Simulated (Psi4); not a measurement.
**HNO2 (nitrous acid) at BP86/cc-pVDZ (sweep point 4)**

What is the vertical ionisation energy of HNO2 (nitrous acid) at BP86/cc-pVDZ (sweep point 4)? 

Program for the calculation: Psi4 1.11.

4 further runs of the same task are left out: 4 set aside as unsound or not needed.

**What is known from experiment.**

Nitrous acid has planar trans and cis conformers, which need separate calculations. For the ideal gas at 0 K, a reference work gives formation enthalpies from the elements of $-17.37 \pm 0.32$ kcal/mol (trans) and $-16.85 \pm 0.32$ kcal/mol (cis) [1]. Another compilation gives $-78.66$ and $-76.57$ kJ/mol, respectively, for the gas [2]; these fit room temperature rather than 0 K, since the thermal shift makes the formation enthalpy more negative by roughly 6 kJ/mol. Both place trans lower, by $0.52$ kcal/mol [1] and $2.09$ kJ/mol [2]. Zero-point energy makes the 0 K formation enthalpies less negative than static reaction energies, by roughly 5 kcal/mol. The total dipole moment of the gas-phase cis conformer is compiled as $1.423$ D [4].

Infrared spectra were taken at 11 K in solid argon, on material sublimed from electron-irradiated ice and redeposited with the argon; both conformers were identified by comparison with literature band positions [3]. The trans lines include the O–H stretch at $3568.4$ cm$^{-1}$, the N=O stretch at $1688.1$ cm$^{-1}$ and, as the lower member of a close pair, the N–O–H bend at $1263.8$ cm$^{-1}$ [3]. For cis, the N=O stretch lies at $1632.8$ cm$^{-1}$ and the N–O stretch at $850.2$ cm$^{-1}$ [3]. These are anharmonic fundamentals of a molecule held in a matrix. A harmonic calculation should place the O–H stretch higher, by roughly 200 cm$^{-1}$, mostly through anharmonicity, with a smaller contribution from the lowering of this mode by argon.

Sources

[1] a printed reference work, on enthalpies of formation of small gas molecules
[2] a printed reference work, on thermochemical data and chemical exergy of inorganic compounds
[3] "VIZSLA -- Versatile Ice Zigzag Sublimation Setup for Laboratory Astrochemistry" (2021, arXiv:2107.00445)
[4] a printed reference work, on electric dipole moments of small molecules

The runs below aren't set against these values.

## 1. The structure to begin with

HNO2: 4 atoms, total charge 0, spin state singlet. SMILES: `O=NO`. The coordinates come from a GFN2-xTB relaxation.

Bond lengths: O1–N2 1.181 Å, N2–O3 1.392 Å, O3–H4 0.968 Å. Angles: O1–N2–O3 113.7°, N2–O3–H4 106.9°.

## 2. A single-point energy at BP86/cc-pVDZ (sweep point 4)

Contents of job.inp:

```
memory 1600 MB

molecule {
  0 1
  O      0.424700     0.045690     1.471310
  N      0.319310    -0.411420     0.387280
  O     -0.357270     0.415910    -0.505360
  H     -0.386730    -0.050180    -1.353230
  symmetry c1
}

set globals {
  basis cc-pVDZ
  puream true
  scf_type pk
  dft_radial_points 50
  dft_spherical_points 194
}

energy("bp86")
```

On the command line:

```console
$ psi4 job.inp job.out -n 1
```

job.out:

```text
[...]
  Running in c1 symmetry.
[...]
  Nuclear repulsion =   69.815417064955625
[...]
  Multiplicity = 1
[...]
  Nalpha       = 12
  Nbeta        = 12
[...]
    Number of basis functions: 47
[...]
   @RKS iter   1:  -205.61637247405633   -1.71573e-01   1.22335e-02 DIIS/ADIIS
[...]
   @RKS iter   9:  -205.73550073426824   -3.53745e-09   2.66371e-07 DIIS
[...]
    Orbital Energies [Eh]
    ---------------------
    Doubly Occupied:
       1A    -18.851233     2A    -18.849541     3A    -14.172402
       4A     -1.127902     5A     -0.978418     6A     -0.628504
       7A     -0.503475     8A     -0.451521     9A     -0.442417
      10A     -0.351363    11A     -0.305426    12A     -0.219075
[...]
  @RKS Final Energy:  -205.73550073426824
   => Energetics <=
    Nuclear Repulsion Energy =             69.8154170649556249
    One-Electron Energy =                -419.8756596724457495
    Two-Electron Energy =                 168.6973142608110265
    DFT Exchange-Correlation Energy =     -24.3725723875891340
    Empirical Dispersion Energy =           0.0000000000000000
    VV10 Nonlocal Energy =                  0.0000000000000000
    Total Energy =                       -205.7355007342682427
[...]
 Multipole Moments:
 ------------------------------------------------------------------------------------
     Multipole            Electronic (a.u.)      Nuclear  (a.u.)        Total (a.u.)
 ------------------------------------------------------------------------------------
 L = 1.  Multiply by 2.5417464519 to convert [e a0] to [Debye]
 Dipole X            :          0.3184826           -0.4668098           -0.1483272
 Dipole Y            :         -0.1384210           -0.0751991           -0.2136201
 Dipole Z            :          0.8247827           -1.6570138           -0.8322311
 Magnitude           :                                                    0.8719192
[...]
```

Run time: 2.5 s. Hardware: 1 thread of Intel Xeon 6975P-C (Granite Rapids), shared host; peak memory 0.28 GiB.

## 3. The doublet cation at the same level

Contents of hno2.dat:

```
memory 1600 mb

molecule mol {
  1 2
  O      0.424700     0.045690     1.471310
  N      0.319310    -0.411420     0.387280
  O     -0.357270     0.415910    -0.505360
  H     -0.386730    -0.050180    -1.353230
  symmetry c1
}

set reference uks
set puream true
set scf_type pk
set dft_radial_points 50
set dft_spherical_points 194
set maxiter 150

e_tot = energy('bp86/cc-pVDZ')
```

On the command line:

```console
$ psi4 -i hno2.dat -o hno2.out -n 1
```

hno2.out:

```text
[...]
  Running in c1 symmetry.
[...]
  Nuclear repulsion =   69.815417064955625
[...]
  Multiplicity = 2
[...]
  Nalpha       = 12
  Nbeta        = 11
[...]
    Number of basis functions: 47
[...]
   @UKS iter   1:  -205.26932510021931    1.75474e-01   9.34619e-03 DIIS/ADIIS
[...]
   @UKS iter  10:  -205.34284026936618   -2.00926e-08   8.22667e-07 DIIS
[...]
   @S^2 Observed:                7.526983387E-01
[...]
    Orbital Energies [Eh]
    ---------------------
    Alpha Occupied:
       1A    -19.277648     2A    -19.235474     3A    -14.576893
       4A     -1.518429     5A     -1.349769     6A     -0.995040
       7A     -0.883347     8A     -0.818064     9A     -0.817817
      10A     -0.722466    11A     -0.658422    12A     -0.622513
    Alpha Virtual:
      13A     -0.482208    14A     -0.287760    15A     -0.212164
      16A     -0.073617    17A      0.228837    18A      0.289435
      19A      0.312424    20A      0.315652    21A      0.420735
      22A      0.497027    23A      0.543823    24A      0.570816
      25A      0.577257    26A      0.612041    27A      0.726559
[...]
  @UKS Final Energy:  -205.34284026936618
   => Energetics <=
    Nuclear Repulsion Energy =             69.8154170649556249
    One-Electron Energy =                -411.0020617598638637
    Two-Electron Energy =                 159.7650297022137806
    DFT Exchange-Correlation Energy =     -23.9212252766717199
    Empirical Dispersion Energy =           0.0000000000000000
    VV10 Nonlocal Energy =                  0.0000000000000000
    Total Energy =                       -205.3428402693661781
[...]
 Multipole Moments:
 ------------------------------------------------------------------------------------
     Multipole            Electronic (a.u.)      Nuclear  (a.u.)        Total (a.u.)
 ------------------------------------------------------------------------------------
 L = 1.  Multiply by 2.5417464519 to convert [e a0] to [Debye]
 Dipole X            :          0.3693698           -0.4668098           -0.0974400
 Dipole Y            :         -0.3009491           -0.0751991           -0.3761482
 Dipole Z            :          0.7302644           -1.6570138           -0.9267495
 Magnitude           :                                                    1.0049112
[...]
```

Run time: 2.2 s. Hardware: 1 thread of Intel Xeon 6975P-C (Granite Rapids), shared host; peak memory 0.28 GiB.

## 4. What came out

Level: BP86/cc-pVDZ (sweep point 4).

```
                                          quantity          value
                        singlet HNO2: total energy  -205.73550 Eh
                       singlet HNO2: dipole moment         2.22 D
                         singlet HNO2: HOMO energy       -5.96 eV
                         singlet HNO2: LUMO energy       -3.00 eV
                       singlet HNO2: HOMO–LUMO gap        2.96 eV
                      doublet cation: total energy  -205.34284 Eh
doublet cation: HOMO energy (highest over α and β)      -16.94 eV
 doublet cation: LUMO energy (lowest over α and β)      -15.42 eV
                              doublet cation: ⟨S²⟩          0.753
vertical ionisation energy (to the doublet cation)      10.685 eV
```

What this shows: The vertical ionisation energy comes to 10.68 eV (246 kcal/mol). −ε(HOMO) before ionisation, 5.96 eV, is 4.72 eV below this ionisation energy.
